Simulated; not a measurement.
# Ge, Ge65 defect cell: relaxing cell and atoms, single point and relaxing the atoms, part 3 of 3

Aim: for Ge, Ge65 defect cell, 5 runs in a chain (relaxing cell and atoms, single point and relaxing the atoms).

DFT LDA, scalar-relativistic, plane waves, PAW. Earlier steps stand in the parts before.

## (5) Relaxing the atoms

It takes the final geometry of step 3: Ge added.

input.yaml reads:

```yaml
crystal:
  lattice:
    - [11.2435446889, 0.0, 0.0]
    - [0.0, 11.2435446889, 0.0]
    - [0.0, 0.0, 11.2435446889]
  atoms:
    - { symbol: Ge, position: [0.75, 0.0, 0.25] }
    - { symbol: Ge, position: [0.0, 0.25, 0.25] }
    - { symbol: Ge, position: [0.0, 0.0, 0.5] }
    - { symbol: Ge, position: [0.25, 0.0, 0.25] }
    - { symbol: Ge, position: [0.5, 0.25, 0.25] }
    - { symbol: Ge, position: [0.75, 0.5, 0.25] }
    - { symbol: Ge, position: [0.0, 0.75, 0.25] }
    - { symbol: Ge, position: [0.5, 0.0, 0.5] }
    - { symbol: Ge, position: [0.75, 0.25, 0.5] }
    - { symbol: Ge, position: [0.0, 0.5, 0.5] }
    - { symbol: Ge, position: [0.75, 0.0, 0.75] }
    - { symbol: Ge, position: [0.0, 0.25, 0.75] }
    - { symbol: Ge, position: [0.0, 0.0, 0.0] }
    - { symbol: Ge, position: [0.25, 0.5, 0.25] }
    - { symbol: Ge, position: [0.5, 0.75, 0.25] }
    - { symbol: Ge, position: [0.25, 0.25, 0.5] }
    - { symbol: Ge, position: [0.5, 0.5, 0.5] }
    - { symbol: Ge, position: [0.75, 0.75, 0.5] }
    - { symbol: Ge, position: [0.25, 0.0, 0.75] }
    - { symbol: Ge, position: [0.5, 0.25, 0.75] }
    - { symbol: Ge, position: [0.75, 0.5, 0.75] }
    - { symbol: Ge, position: [0.0, 0.75, 0.75] }
    - { symbol: Ge, position: [0.5, 0.0, 0.0] }
    - { symbol: Ge, position: [0.75, 0.25, 0.0] }
    - { symbol: Ge, position: [0.0, 0.5, 0.0] }
    - { symbol: Ge, position: [0.25, 0.75, 0.5] }
    - { symbol: Ge, position: [0.25, 0.5, 0.75] }
    - { symbol: Ge, position: [0.5, 0.75, 0.75] }
    - { symbol: Ge, position: [0.25, 0.25, 0.0] }
    - { symbol: Ge, position: [0.5, 0.5, 0.0] }
    - { symbol: Ge, position: [0.75, 0.75, 0.0] }
    - { symbol: Ge, position: [0.25, 0.75, 0.0] }
    - { symbol: Ge, position: [0.625, 0.125, 0.125] }
    - { symbol: Ge, position: [0.875, 0.375, 0.125] }
    - { symbol: Ge, position: [0.875, 0.125, 0.375] }
    - { symbol: Ge, position: [0.125, 0.125, 0.125] }
    - { symbol: Ge, position: [0.375, 0.375, 0.125] }
    - { symbol: Ge, position: [0.625, 0.625, 0.125] }
    - { symbol: Ge, position: [0.875, 0.875, 0.125] }
    - { symbol: Ge, position: [0.375, 0.125, 0.375] }
    - { symbol: Ge, position: [0.625, 0.375, 0.375] }
    - { symbol: Ge, position: [0.875, 0.625, 0.375] }
    - { symbol: Ge, position: [0.625, 0.125, 0.625] }
    - { symbol: Ge, position: [0.875, 0.375, 0.625] }
    - { symbol: Ge, position: [0.875, 0.125, 0.875] }
    - { symbol: Ge, position: [0.125, 0.625, 0.125] }
    - { symbol: Ge, position: [0.375, 0.875, 0.125] }
    - { symbol: Ge, position: [0.125, 0.375, 0.375] }
    - { symbol: Ge, position: [0.375, 0.625, 0.375] }
    - { symbol: Ge, position: [0.625, 0.875, 0.375] }
    - { symbol: Ge, position: [0.125, 0.125, 0.625] }
    - { symbol: Ge, position: [0.375, 0.375, 0.625] }
    - { symbol: Ge, position: [0.625, 0.625, 0.625] }
    - { symbol: Ge, position: [0.875, 0.875, 0.625] }
    - { symbol: Ge, position: [0.375, 0.125, 0.875] }
    - { symbol: Ge, position: [0.625, 0.375, 0.875] }
    - { symbol: Ge, position: [0.875, 0.625, 0.875] }
    - { symbol: Ge, position: [0.125, 0.875, 0.375] }
    - { symbol: Ge, position: [0.125, 0.625, 0.625] }
    - { symbol: Ge, position: [0.375, 0.875, 0.625] }
    - { symbol: Ge, position: [0.125, 0.375, 0.875] }
    - { symbol: Ge, position: [0.375, 0.625, 0.875] }
    - { symbol: Ge, position: [0.625, 0.875, 0.875] }
    - { symbol: Ge, position: [0.125, 0.875, 0.875] }
    - { symbol: Ge, position: [0.25, 0.25, 0.25] }
scf:
  occupations: { method: gaussian, width: 0.01 }
output:
  forces: true
  stress: false
  eigenvalues: true
hamiltonian:
  xc: lda
kpoints:
  mp_grid: { grid: [3, 3, 3] }
relax:
  f_tol: 0.015
  adjacent_minimum: "off"
```

Command:

```bash
> dft run input.yaml --threads 4 --pin off --max-ram 14336MiB --backend cpu --events-out ev --progress --plain --runs-dir out
```

Output:

```text
Warning: RAYON_NUM_THREADS=4 ignored (pool sized by the plan → 4); use --threads N
Engine: dft, x86_64-unknown-linux-gnu
Pseudopotentials: kind: paw
Pseudopotential: Ge, paw, valence charge 14, recommended cutoff 420 eV (normal), Ge.paw
Functional definition: SPW92
  exchange = slater_x
  correlation = pw_c
Crystal: 65 atoms, lattice volume = 1421.379 Å³
Basis set: ecut = 420 eV, 27633 PW (Γ)
Bands: 546, of which v1, the nominal top of the filled ones, is band 455 counted from 1 (454 counted from 0)
Symmetry: 24 space group operations
Space group: P-43m (ITA 215), of the structure as read, at distance tolerance 1.1e-4 Å
k-points: 4 of 27 (time reversal used)
Non-local potential: Ge, projectors of the file, l = 0: 2, l = 1: 2, l = 2: 3, l = 3: 1
PAW form: soft (Blöchl's): semilocal exchange-correlation on the pseudo side does not see the compensation charge
PAW frozen core: Ge, regenerated for the run's functional, and the local potential with it (the file was generated under x = pbe(κ = 0.804, μ = 0.2195149727645171), c = pbe(β = 0.06672455060314922))
PAW one-centre angular grid: Ge, 590 points (default); XC on 64 Gauss nodes
Initial density: superposition of atomic densities (neutral atoms: chi_scale 0, normalization atom), corrected by the library's trained network
Initial wavefunctions: pseudopotential atomic-orbital guess
Functional: x = slater, c = lda
SCF iter   1: F=—  HF=-274017.799878 eV  |F-HF|=—  |Δ(HF+E_count)|=         —  Δρ=5.26e-3  dr2=1.78e-1  ethr=1.77e-3  ⟨swp⟩=6.0  Hψ=7784  notcnv=0
preconditioner: auto → LDOS  [metal: Δε(μ)=0.008 eV  Ē_g=22.522 eV  σ=0.010 eV  W_gap=0.41  n_scr=388 (ndim 8)  ℏωp=29.7 eV  f_vac=0.069  D(μ)=61.33/eV (n_scr^D=514)  β→1.0]
SCF iter   2: F=—  HF=-274017.714665 eV  |F-HF|=—  |Δ(HF+E_count)|=   8.52e-2  Δρ=7.60e-4  dr2=9.42e-3  ethr=1.96e-5  ⟨swp⟩=2.0  Hψ=4371  notcnv=0  defer=325
SCF iter   3: F=—  HF=-274017.714720 eV  |F-HF|=—  |Δ(HF+E_count)|=   5.51e-5  Δρ=6.43e-4  dr2=6.63e-3  ethr=1.04e-6  ⟨swp⟩=2.0  Hψ=3718  notcnv=0  defer=325
SCF iter   4: F=—  HF=-274017.711244 eV  |F-HF|=—  |Δ(HF+E_count)|=   3.48e-3  Δρ=2.55e-4  dr2=2.80e-3  ethr=7.29e-7  ⟨swp⟩=2.0  Hψ=3686  notcnv=0  defer=325
SCF iter   5: F=—  HF=-274017.709953 eV  |F-HF|=—  |Δ(HF+E_count)|=   1.29e-3  Δρ=1.72e-4  dr2=1.11e-3  ethr=3.07e-7  ⟨swp⟩=2.0  Hψ=2275  notcnv=0  defer=325
SCF iter   6: F=—  HF=-274017.709778 eV  |F-HF|=—  |Δ(HF+E_count)|=   1.74e-4  Δρ=1.02e-4  dr2=4.45e-4  ethr=1.22e-7  ⟨swp⟩=3.0  Hψ=3655  notcnv=0  defer=325
SCF iter   7: F=—  HF=-274017.709705 eV  |F-HF|=—  |Δ(HF+E_count)|=   7.32e-5  Δρ=6.37e-5  dr2=1.70e-4  ethr=4.89e-8  ⟨swp⟩=2.0  Hψ=3687  notcnv=0  defer=325
SCF iter   8: F=—  HF=-274017.709690 eV  |F-HF|=—  |Δ(HF+E_count)|=   1.56e-5  Δρ=4.98e-5  dr2=1.23e-4  ethr=1.86e-8  ⟨swp⟩=2.0  Hψ=3686  notcnv=0  defer=325
SCF iter   9: F=—  HF=-274017.709685 eV  |F-HF|=—  |Δ(HF+E_count)|=   4.93e-6  Δρ=4.15e-5  dr2=1.06e-4  ethr=1.35e-8  ⟨swp⟩=2.0  Hψ=2786  notcnv=0  defer=325
SCF iter  10: F=—  HF=-274017.709675 eV  |F-HF|=—  |Δ(HF+E_count)|=   9.73e-6  Δρ=3.14e-5  dr2=6.22e-5  ethr=1.17e-8  ⟨swp⟩=2.0  Hψ=3686  notcnv=0  defer=325
SCF iter  11: F=—  HF=-274017.709668 eV  |F-HF|=—  |Δ(HF+E_count)|=   6.85e-6  Δρ=2.04e-5  dr2=2.50e-5  ethr=6.83e-9  ⟨swp⟩=2.0  Hψ=2386  notcnv=0  defer=325
SCF iter  12: F=—  HF=-274017.709666 eV  |F-HF|=—  |Δ(HF+E_count)|=   2.56e-6  Δρ=1.17e-5  dr2=7.00e-6  ethr=2.75e-9  ⟨swp⟩=2.0  Hψ=2387  notcnv=0  defer=325
SCF iter  13: F=-274017.709664 eV  HF=-274017.709665 eV  |F-HF|=1.33e-6  |Δ(HF+E_count)|=   5.12e-7  Δρ=6.81e-6  dr2=1.54e-6  ethr=6.18e-10  ⟨swp⟩=9.2  Hψ=10068  notcnv=0
SCF 1 converged in 13 iterations: F = -274017.709664 eV  dr2 = 1.54e-6
relax step   1: F+E_penalty+E_count = -274017.70966377 eV  Δ(F+E_penalty+E_count) = +0.000e0 eV  max|allowed force component| = 8.667e-1 eV/Å  Δτ_max = 0.0000 Å  (13 SCF iters, dr2 threshold 5.63e-6 eV, accepted)
[... 11 lines left out ...]
relax step   2: F+E_penalty+E_count = -274018.35703179 eV  Δ(F+E_penalty+E_count) = -6.474e-1 eV  max|allowed force component| = 2.420e-1 eV/Å  Δτ_max = 0.1105 Å  (6 SCF iters, dr2 threshold 4.69e-5 eV, accepted)
[... 17 lines left out ...]
relax step   4: F+E_penalty+E_count = -274018.41350632 eV  Δ(F+E_penalty+E_count) = -3.799e-3 eV  max|allowed force component| = 1.013e-2 eV/Å  Δτ_max = 0.0104 Å  (6 SCF iters, accepted)
SCF converged after 6 iterations
Free energy (F): -274018.413506 eV
Harris-Foulkes:  -274018.413506 eV  (|F-HF|=5.82e-9)
Internal energy: -274018.412721 eV  (E = F + TS)
E sigma→0 (E₀):  -274018.413114 eV
Entropy (-TS):   -0.000785 eV (-0.012 meV/atom)
Fermi energy:    9.224588 eV
--- Per-component energies (eV) ---
  E_band       = -9709.422790
  E_kinetic    = 7308.703482
  E_local      = -159486.689286  (includes V_loc(G=0)·N_el)
  E_nonlocal   = 27400.950421
  E_hartree    = 69956.317768
  E_xc         = -4911.070157
  E_vxc        = -4262.103062  (∫ρ·V_xc dr)
  E_paw        = -126173.159902  (= ΣΔE_a)
  E_vpaw       = -20582.940785  (= ΣTr[D̂ρ^β])
  E_aug_tail   = 0.019458  (compensation charges beyond the density's cutoff)
  E_ewald      = -88237.525710
  E_core_change = 124.041205  (= ΣΔE_core)
  E_smearing   = -0.000785  (= −TS)
  E_closure    = 0.000000  (closes the sum)
  Σ components = -274018.413506   (vs F -274018.413506, Δ=0.00e0)
--- Forces (eV/Å), atoms counted from 1 ---
  atom   1  Ge    -0.00000000     0.00284207    -0.00000000
  atom   2  Ge     0.01012684    -0.00000000    -0.00000000
  atom   3  Ge    -0.00078983    -0.00078983     0.00078983
  atom   4  Ge    -0.00000000     0.01012684     0.00000000
  atom   5  Ge    -0.01012684     0.00000000    -0.00000000
  atom   6  Ge    -0.00000000    -0.00284207     0.00000000
  atom   7  Ge     0.00284207     0.00000000     0.00000000
  atom   8  Ge     0.00106666    -0.00106666     0.00106666
  atom   9  Ge    -0.00000000     0.00000000    -0.00284207
  atom  10  Ge    -0.00106666     0.00106666     0.00106666
  atom  11  Ge    -0.00000000     0.00088237     0.00000000
  atom  12  Ge     0.00284207     0.00000000     0.00000000
  atom  13  Ge    -0.00106666    -0.00106666    -0.00106666
  atom  14  Ge    -0.00000000    -0.01012684     0.00000000
  atom  15  Ge    -0.00284207     0.00000000    -0.00000000
  atom  16  Ge    -0.00000000    -0.00000000    -0.01012684
  atom  17  Ge     0.00078983     0.00078983     0.00078983
  atom  18  Ge    -0.00000000    -0.00000000    -0.00088237
  atom  19  Ge    -0.00000000     0.00284207     0.00000000
  atom  20  Ge    -0.00284207     0.00000000    -0.00000000
  atom  21  Ge    -0.00000000    -0.00088237     0.00000000
  atom  22  Ge     0.00088237    -0.00000000     0.00000000
  atom  23  Ge     0.00078983    -0.00078983    -0.00078983
  atom  24  Ge    -0.00000000     0.00000000     0.00284207
  atom  25  Ge    -0.00078983     0.00078983    -0.00078983
  atom  26  Ge    -0.00000000    -0.00000000    -0.00284207
  atom  27  Ge    -0.00000000    -0.00284207     0.00000000
  atom  28  Ge    -0.00088237     0.00000000     0.00000000
  atom  29  Ge    -0.00000000    -0.00000000     0.01012684
  atom  30  Ge     0.00106666     0.00106666    -0.00106666
  atom  31  Ge    -0.00000000     0.00000000     0.00088237
  atom  32  Ge    -0.00000000     0.00000000     0.00284207
  atom  33  Ge    -0.00021461    -0.00242697    -0.00242697
  atom  34  Ge     0.00021461     0.00242697    -0.00242697
  atom  35  Ge     0.00021461    -0.00242697     0.00242697
  atom  36  Ge    -0.00359247    -0.00359247    -0.00359247
  atom  37  Ge     0.00359247     0.00359247    -0.00359247
  atom  38  Ge     0.00074430     0.00074430    -0.00615952
  atom  39  Ge    -0.00074430    -0.00074430    -0.00615952
  atom  40  Ge     0.00359247    -0.00359247     0.00359247
  atom  41  Ge    -0.00021461     0.00242697     0.00242697
  atom  42  Ge    -0.00074430     0.00074430     0.00615952
  atom  43  Ge     0.00074430    -0.00615952     0.00074430
  atom  44  Ge    -0.00074430     0.00615952     0.00074430
  atom  45  Ge    -0.00074430    -0.00615952    -0.00074430
  atom  46  Ge    -0.00242697    -0.00021461    -0.00242697
  atom  47  Ge     0.00242697     0.00021461    -0.00242697
  atom  48  Ge    -0.00359247     0.00359247     0.00359247
  atom  49  Ge     0.00242697    -0.00021461     0.00242697
  atom  50  Ge     0.00074430    -0.00074430     0.00615952
  atom  51  Ge    -0.00242697    -0.00242697    -0.00021461
  atom  52  Ge     0.00242697     0.00242697    -0.00021461
  atom  53  Ge    -0.00156842    -0.00156842    -0.00156842
  atom  54  Ge     0.00156842     0.00156842    -0.00156842
  atom  55  Ge     0.00242697    -0.00242697     0.00021461
  atom  56  Ge     0.00074430     0.00615952    -0.00074430
  atom  57  Ge     0.00156842    -0.00156842     0.00156842
  atom  58  Ge    -0.00242697     0.00021461     0.00242697
  atom  59  Ge    -0.00615952     0.00074430     0.00074430
  atom  60  Ge     0.00615952    -0.00074430     0.00074430
  atom  61  Ge    -0.00242697     0.00242697     0.00021461
  atom  62  Ge     0.00615952     0.00074430    -0.00074430
  atom  63  Ge    -0.00156842     0.00156842     0.00156842
  atom  64  Ge    -0.00615952    -0.00074430    -0.00074430
  atom  65  Ge    -0.00000000     0.00000000    -0.00000000
  max |Σ_I F_I| component: 1.28e-16 eV/Å
--- Band table (eV) ---
[... 4 lines left out ...]
--- Relaxed structure (4 steps of the walk, 4 accepted, 0 SCFs on fresh bases) ---
  F+E_penalty+E_count = -274018.41350632 eV   max|allowed force component| = 1.013e-2 eV/Å
  atoms:
    - { symbol: Ge, position: [0.7499999999999999, -0.0003427778426330135, 0.24999999999999997] }
    - { symbol: Ge, position: [-0.0058218194088089795, 0.24999999999999997, 0.24999999999999997] }
    - { symbol: Ge, position: [-0.0006901198959865818, -0.0006901198959865818, 0.5006901198959866] }
    - { symbol: Ge, position: [0.24999999999999997, -0.005821819408808978, 0.24999999999999997] }
    - { symbol: Ge, position: [0.5058218194088089, 0.24999999999999997, 0.24999999999999997] }
    - { symbol: Ge, position: [0.7499999999999999, 0.5003427778426329, 0.24999999999999997] }
    - { symbol: Ge, position: [-0.00034277784263301377, 0.7499999999999999, 0.24999999999999997] }
    - { symbol: Ge, position: [0.5072523599296905, -0.007252359929690505, 0.5072523599296905] }
    - { symbol: Ge, position: [0.7499999999999999, 0.24999999999999997, 0.5003427778426329] }
    - { symbol: Ge, position: [-0.007252359929690505, 0.5072523599296905, 0.5072523599296905] }
    - { symbol: Ge, position: [0.7499999999999999, -0.0008709866933976073, 0.7499999999999999] }
    - { symbol: Ge, position: [-0.0003427778426330141, 0.24999999999999997, 0.7499999999999999] }
    - { symbol: Ge, position: [-0.007252359929690506, -0.007252359929690508, -0.007252359929690508] }
    - { symbol: Ge, position: [0.24999999999999997, 0.5058218194088089, 0.24999999999999997] }
    - { symbol: Ge, position: [0.5003427778426329, 0.7499999999999999, 0.24999999999999997] }
    - { symbol: Ge, position: [0.24999999999999997, 0.24999999999999997, 0.5058218194088089] }
    - { symbol: Ge, position: [0.5006901198959866, 0.5006901198959866, 0.5006901198959866] }
    - { symbol: Ge, position: [0.7499999999999999, 0.7499999999999999, 0.5008709866933976] }
    - { symbol: Ge, position: [0.24999999999999997, -0.0003427778426330141, 0.7499999999999999] }
    - { symbol: Ge, position: [0.5003427778426329, 0.24999999999999997, 0.7499999999999999] }
    - { symbol: Ge, position: [0.7499999999999999, 0.5008709866933976, 0.7499999999999999] }
    - { symbol: Ge, position: [-0.0008709866933976075, 0.7499999999999999, 0.7499999999999999] }
    - { symbol: Ge, position: [0.5006901198959866, -0.0006901198959865818, -0.0006901198959865808] }
    - { symbol: Ge, position: [0.7499999999999999, 0.24999999999999997, -0.0003427778426330142] }
    - { symbol: Ge, position: [-0.0006901198959865818, 0.5006901198959866, -0.0006901198959865815] }
    - { symbol: Ge, position: [0.24999999999999997, 0.7499999999999999, 0.5003427778426329] }
    - { symbol: Ge, position: [0.24999999999999997, 0.5003427778426329, 0.7499999999999999] }
    - { symbol: Ge, position: [0.5008709866933976, 0.7499999999999999, 0.7499999999999999] }
    - { symbol: Ge, position: [0.24999999999999997, 0.24999999999999997, -0.005821819408808978] }
    - { symbol: Ge, position: [0.5072523599296905, 0.5072523599296905, -0.007252359929690508] }
    - { symbol: Ge, position: [0.7499999999999999, 0.7499999999999999, -0.0008709866933976073] }
    - { symbol: Ge, position: [0.24999999999999997, 0.7499999999999999, -0.0003427778426330142] }
    - { symbol: Ge, position: [0.6265403863390108, 0.12322526398104659, 0.12322526398104659] }
    - { symbol: Ge, position: [0.8734596136609891, 0.3767747360189533, 0.12322526398104659] }
    - { symbol: Ge, position: [0.8734596136609891, 0.12322526398104659, 0.3767747360189533] }
    - { symbol: Ge, position: [0.11735162219431819, 0.11735162219431819, 0.11735162219431819] }
    - { symbol: Ge, position: [0.3826483778056817, 0.3826483778056817, 0.11735162219431819] }
    - { symbol: Ge, position: [0.626818388534225, 0.626818388534225, 0.12588870576267092] }
    - { symbol: Ge, position: [0.8731816114657749, 0.8731816114657749, 0.12588870576267092] }
    - { symbol: Ge, position: [0.3826483778056817, 0.11735162219431819, 0.3826483778056817] }
    - { symbol: Ge, position: [0.6265403863390108, 0.3767747360189533, 0.3767747360189533] }
    - { symbol: Ge, position: [0.8731816114657749, 0.626818388534225, 0.374111294237329] }
    - { symbol: Ge, position: [0.626818388534225, 0.12588870576267092, 0.626818388534225] }
    - { symbol: Ge, position: [0.8731816114657749, 0.374111294237329, 0.626818388534225] }
    - { symbol: Ge, position: [0.8731816114657749, 0.12588870576267092, 0.8731816114657749] }
    - { symbol: Ge, position: [0.12322526398104659, 0.6265403863390108, 0.12322526398104659] }
    - { symbol: Ge, position: [0.3767747360189533, 0.8734596136609891, 0.12322526398104659] }
    - { symbol: Ge, position: [0.11735162219431819, 0.3826483778056817, 0.3826483778056817] }
    - { symbol: Ge, position: [0.3767747360189533, 0.6265403863390108, 0.3767747360189533] }
    - { symbol: Ge, position: [0.626818388534225, 0.8731816114657749, 0.374111294237329] }
    - { symbol: Ge, position: [0.12322526398104659, 0.12322526398104659, 0.6265403863390108] }
    - { symbol: Ge, position: [0.3767747360189533, 0.3767747360189533, 0.6265403863390108] }
    - { symbol: Ge, position: [0.6252891762259564, 0.6252891762259564, 0.6252891762259564] }
    - { symbol: Ge, position: [0.8747108237740435, 0.8747108237740435, 0.6252891762259564] }
    - { symbol: Ge, position: [0.3767747360189533, 0.12322526398104659, 0.8734596136609891] }
    - { symbol: Ge, position: [0.626818388534225, 0.374111294237329, 0.8731816114657749] }
    - { symbol: Ge, position: [0.8747108237740435, 0.6252891762259564, 0.8747108237740435] }
    - { symbol: Ge, position: [0.12322526398104659, 0.8734596136609891, 0.3767747360189533] }
    - { symbol: Ge, position: [0.12588870576267092, 0.626818388534225, 0.626818388534225] }
    - { symbol: Ge, position: [0.374111294237329, 0.8731816114657749, 0.626818388534225] }
    - { symbol: Ge, position: [0.12322526398104659, 0.3767747360189533, 0.8734596136609891] }
    - { symbol: Ge, position: [0.374111294237329, 0.626818388534225, 0.8731816114657749] }
    - { symbol: Ge, position: [0.6252891762259564, 0.8747108237740435, 0.8747108237740435] }
    - { symbol: Ge, position: [0.12588870576267092, 0.8731816114657749, 0.8731816114657749] }
    - { symbol: Ge, position: [0.24999999999999997, 0.24999999999999997, 0.24999999999999997] }
```

Wall time 7 min (4 threads of Intel Xeon Platinum 8488C (Sapphire Rapids), shared host); peak memory 7.3 GiB.

Relaxation path:

| step | E - E(step 1) (eV/cell) | largest force component (eV/Å) |
| --- | --- | --- |
| 1 | 0.0000 | 0.8667 |
| 2 | -0.6474 | 0.2420 |
| 3 | -0.7000 | 0.0433 |
| 4 | -0.7038 | 0.0101 |

Step 1 is the start.

## (6) The runs side by side

The summary covers parts 1 to 3.

```
step            system  set    k mesh  energy above the lowest (eV)  gap on the mesh (eV)    time
   2                Ge    A  10×10×10                           n/a                  0.00   3.6 s
   3                Ge    B     3×3×3                           n/a                  0.00    58 s
   4  Ge65 defect cell    C     3×3×3                         0.310                  0.00  10 min
   5  Ge65 defect cell    C     3×3×3                         0.000                  0.00   7 min
```

Energies compare only among runs of one formula, size, charge, level and basis; each such set counts from its lowest member. The letters name the sets, whose settings differ as the inputs show.

```
                           quantity                                                                      value
relaxed cell, step 2 (conventional)  a = 5.622 Å, b = 5.622 Å, c = 5.622 Å, α = 90.00°, β = 90.00°, γ = 90.00°
```

**Reading.** A measured lattice constant a of Ge is 5.658 Å (quoted in “Highly heterogeneous epitaxy of flexoelectric BaTiO3-δ membrane on Ge”, 2022, pmc:9151678); the calculated 5.622 Å misses it by -0.6 %. 2 values of this kind are on record in papers (5.6578 to 5.658 Å); this one was drawn at random among those near their median. That is the cell relaxed with LDA, without thermal expansion or zero-point motion. Ge is measured to have a gap, so the metal found with LDA is a failure of that level.
